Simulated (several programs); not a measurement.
**Si (Fd-3m) from semi-empirical methods to plane-wave DFT**

Measured values to be reproduced:
- band gap: 1.12 eV (fundamental energy gap; 300 K; indirect gap; a printed reference work on silicon properties and semiconductor fabrication experiment design)
- bulk modulus: 99 GPa (bulk modulus; a printed reference work on pseudopotentials and Fermi surface experimental methods)
- volume: 20.02 Å³ an atom (from the lattice constants; cubic lattice constant; 300 K; a printed reference work on semiconductor heterojunctions, lattice matching and misfit strain)

Si (Fd-3m) from a database of computed structures, relaxed with r2SCAN in the unnamed code, was computed with several methods. It is cubic, Fd-3m (No. 227); a = 5.444 Å in the conventional setting, 20.17 Å³ an atom. Si is surrounded by 4 Si at 2.36 Å. (Simulation; spin polarisation is off.)

```cif
data_structure
_symmetry_space_group_name_H-M 'Fd-3m:1'
_symmetry_Int_Tables_number 227
_cell_length_a 5.4442
_cell_length_b 5.4442
_cell_length_c 5.4442
_cell_angle_alpha 90.000
_cell_angle_beta 90.000
_cell_angle_gamma 90.000
_cell_volume 161.37
loop_
_atom_site_label
_atom_site_type_symbol
_atom_site_symmetry_multiplicity
_atom_site_Wyckoff_symbol
_atom_site_fract_x
_atom_site_fract_y
_atom_site_fract_z
_atom_site_occupancy
Si1 Si 8 b 0.25000 0.75000 0.25000 1
```

Gaps and times are for a single point on this cell; volume and bulk modulus come from each method's own relaxation or energy curve at fixed shape. Times are rough, from shared hosts (Arm Neoverse N1; Arm Neoverse V2; Intel Xeon 6975P-C), and each method has its own mesh and cell size. A star marks a curve whose lowest point is an end point. PM6 (MOPAC), PM7 (MOPAC), GFN1-xTB (tblite), GFN2-xTB (tblite) treat a cluster of cells at its zone centre, which samples few k points: where these miss a band edge, the gap comes out too large for that reason alone. Gaps from k meshes are read at a limited set of points (mesh, symmetry points, PBE's band edges), so each method's own least gap may be somewhat smaller. Force fields have no electrons; where one was fitted to this phase, its volume and modulus reflect the fit. xTB and the PM methods were fitted mostly to molecules, and can miss a solid's gap by electronvolts. Minimal bases can be far off for gaps. Times of the plane-wave ladder aren't listed, since it ran on unlike processors and cards. GLLB-SC's gap includes the derivative discontinuity. G0W0 is at finite bands, cutoff and mesh. d marks a direct gap, i an indirect one (no mark: not told apart), a dash a value that wasn't computed or didn't pass its checks.

| method | kind | gap (eV) | own volume (Å³/atom) | bulk modulus (GPa) | atoms computed | processor time |
| --- | --- | --- | --- | --- | --- | --- |
| PBEsol | semilocal | – | 20.05 | – | 2 | – |
| Si.sw (LAMMPS) | force field | – | 20.02 | 101 | 2 | – |
| Si.tersoff (LAMMPS) | force field | – | 20.03 | 98 | 2 | – |
| SiC_Erhart-Albe.tersoff (LAMMPS) | force field | – | 20.00 | 99 | 2 | – |
| Si.edip (LAMMPS) | force field | – | 20.02 | – | 2 | – |
| light PBE (260 eV and a coarse mesh) | light plane-wave | 0.56 i | – | – | 2 | 0.36 s |
| non-self-consistent DFTB (CP2K) | tight binding | 2.84 i | – | – | 2 | – |
| PBE | semilocal | 0.58 i | 20.46 | 89 | 2 | – |
| LDA | semilocal | 0.48 i | 19.71 | – | 2 | – |
| r2SCAN | semilocal | 0.77 i | 20.17 | 97 | 2 | – |
| PBE/SZV (CP2K) | small basis | 2.66 i | 21.33 | 88 | 2 | – |
| GFN1-xTB (tblite) | tight binding | 0.43 | 22.20* | 86* | cluster | – |
| GFN2-xTB (tblite) | tight binding | 1.67 | 19.60 | 120 | cluster | – |
| PBE/single zeta (GPAW) | small basis | 1.69 i | – | – | 2 | – |
| GLLB-SC (GPAW) | model potential | 1.06 | – | – | 2 | – |
| PBE/DZVP (CP2K) | small basis | 0.64 i | 20.43 | 90 | 2 | – |
| G0W0@LDA (140 eV screening cutoff) | many-body | 1.01 | – | – | 2 | – |
| PM7 (MOPAC) | semi-empirical | 6.65 | 18.11* | 188* | cluster | – |
| PM6 (MOPAC) | semi-empirical | 0.74 | – | – | cluster | – |
| G0W0@PBE (300 eV screening cutoff) | many-body | 1.11 | – | – | 2 | – |
| G0W0@r2SCAN (220 eV screening cutoff) | many-body | 1.21 | – | – | 2 | – |
| G0W0@PBE0 (220 eV screening cutoff) | many-body | 1.49 | – | – | 2 | – |
| G0W0@HSE06 (220 eV screening cutoff) | many-body | 1.34 | – | – | 2 | – |
| PBE0 | hybrid | 1.80 i | – | – | 2 | – |
| HSE06 | hybrid | 1.14 i | 20.14 | – | 2 | – |
| Hartree-Fock | exact exchange | 6.38 i | – | – | 2 | – |
| DDH-PBE0 | hybrid | 0.94 i | – | – | 2 | – |
| r2SCANh | hybrid | 1.20 i | – | – | 2 | – |

Against HSE06 (1.14 eV) and with closed or daggered gaps left aside, the nearest gap at the points sampled is that of G0W0@PBE (300 eV screening cutoff) (-0.03 eV) and the farthest that of PM7 (MOPAC) (+5.51 eV). HSE06 is only a yardstick of convenience, and nearness to it can be luck.

Volumes against r2SCAN's: PBEsol -0.6 %, Si.sw (LAMMPS) -0.7 %, Si.tersoff (LAMMPS) -0.7 %, SiC_Erhart-Albe.tersoff (LAMMPS) -0.8 %, Si.edip (LAMMPS) -0.8 %, PBE +1.4 %, LDA -2.3 %, PBE/SZV (CP2K) +5.8 %, GFN2-xTB (tblite) -2.8 %, PBE/DZVP (CP2K) +1.3 %, HSE06 -0.2 %.

Comparison with experiment:
- Band gap, measured 1.12 eV: light PBE (260 eV and a coarse mesh) -0.56 eV, non-self-consistent DFTB (CP2K) +1.72 eV, PBE -0.54 eV, LDA -0.64 eV, r2SCAN -0.35 eV, PBE/SZV (CP2K) +1.54 eV, GFN1-xTB (tblite) -0.69 eV, GFN2-xTB (tblite) +0.55 eV, PBE/single zeta (GPAW) +0.57 eV, GLLB-SC (GPAW) -0.06 eV, PBE/DZVP (CP2K) -0.48 eV, G0W0@LDA (140 eV screening cutoff) -0.11 eV, PM7 (MOPAC) +5.53 eV, PM6 (MOPAC) -0.38 eV, G0W0@PBE (300 eV screening cutoff) -0.01 eV, G0W0@r2SCAN (220 eV screening cutoff) +0.09 eV, G0W0@PBE0 (220 eV screening cutoff) +0.37 eV, G0W0@HSE06 (220 eV screening cutoff) +0.22 eV, PBE0 +0.68 eV, HSE06 +0.02 eV, Hartree-Fock +5.26 eV, DDH-PBE0 -0.18 eV, r2SCANh +0.08 eV.
- Bulk modulus, measured 99 GPa: Si.sw (LAMMPS) +2.5 %, Si.tersoff (LAMMPS) -1.3 %, SiC_Erhart-Albe.tersoff (LAMMPS) +0.1 %, PBE -10.0 %, r2SCAN -1.8 %, PBE/SZV (CP2K) -10.8 %, GFN2-xTB (tblite) +21.2 %, PBE/DZVP (CP2K) -9.4 %.
- Volume, measured 20.02 Å³ an atom: PBEsol +0.1 %, Si.sw (LAMMPS) 0.0 %, Si.tersoff (LAMMPS) 0.0 %, SiC_Erhart-Albe.tersoff (LAMMPS) -0.1 %, Si.edip (LAMMPS) 0.0 %, PBE +2.2 %, LDA -1.6 %, r2SCAN +0.7 %, PBE/SZV (CP2K) +6.5 %, GFN2-xTB (tblite) -2.1 %, PBE/DZVP (CP2K) +2.0 %, HSE06 +0.6 %.
The calculations are for a static lattice; samples hold vibrations, temperature and, in optical gaps, excitons. A measured value is shown where most reports agree with it, and only for the quantities listed.
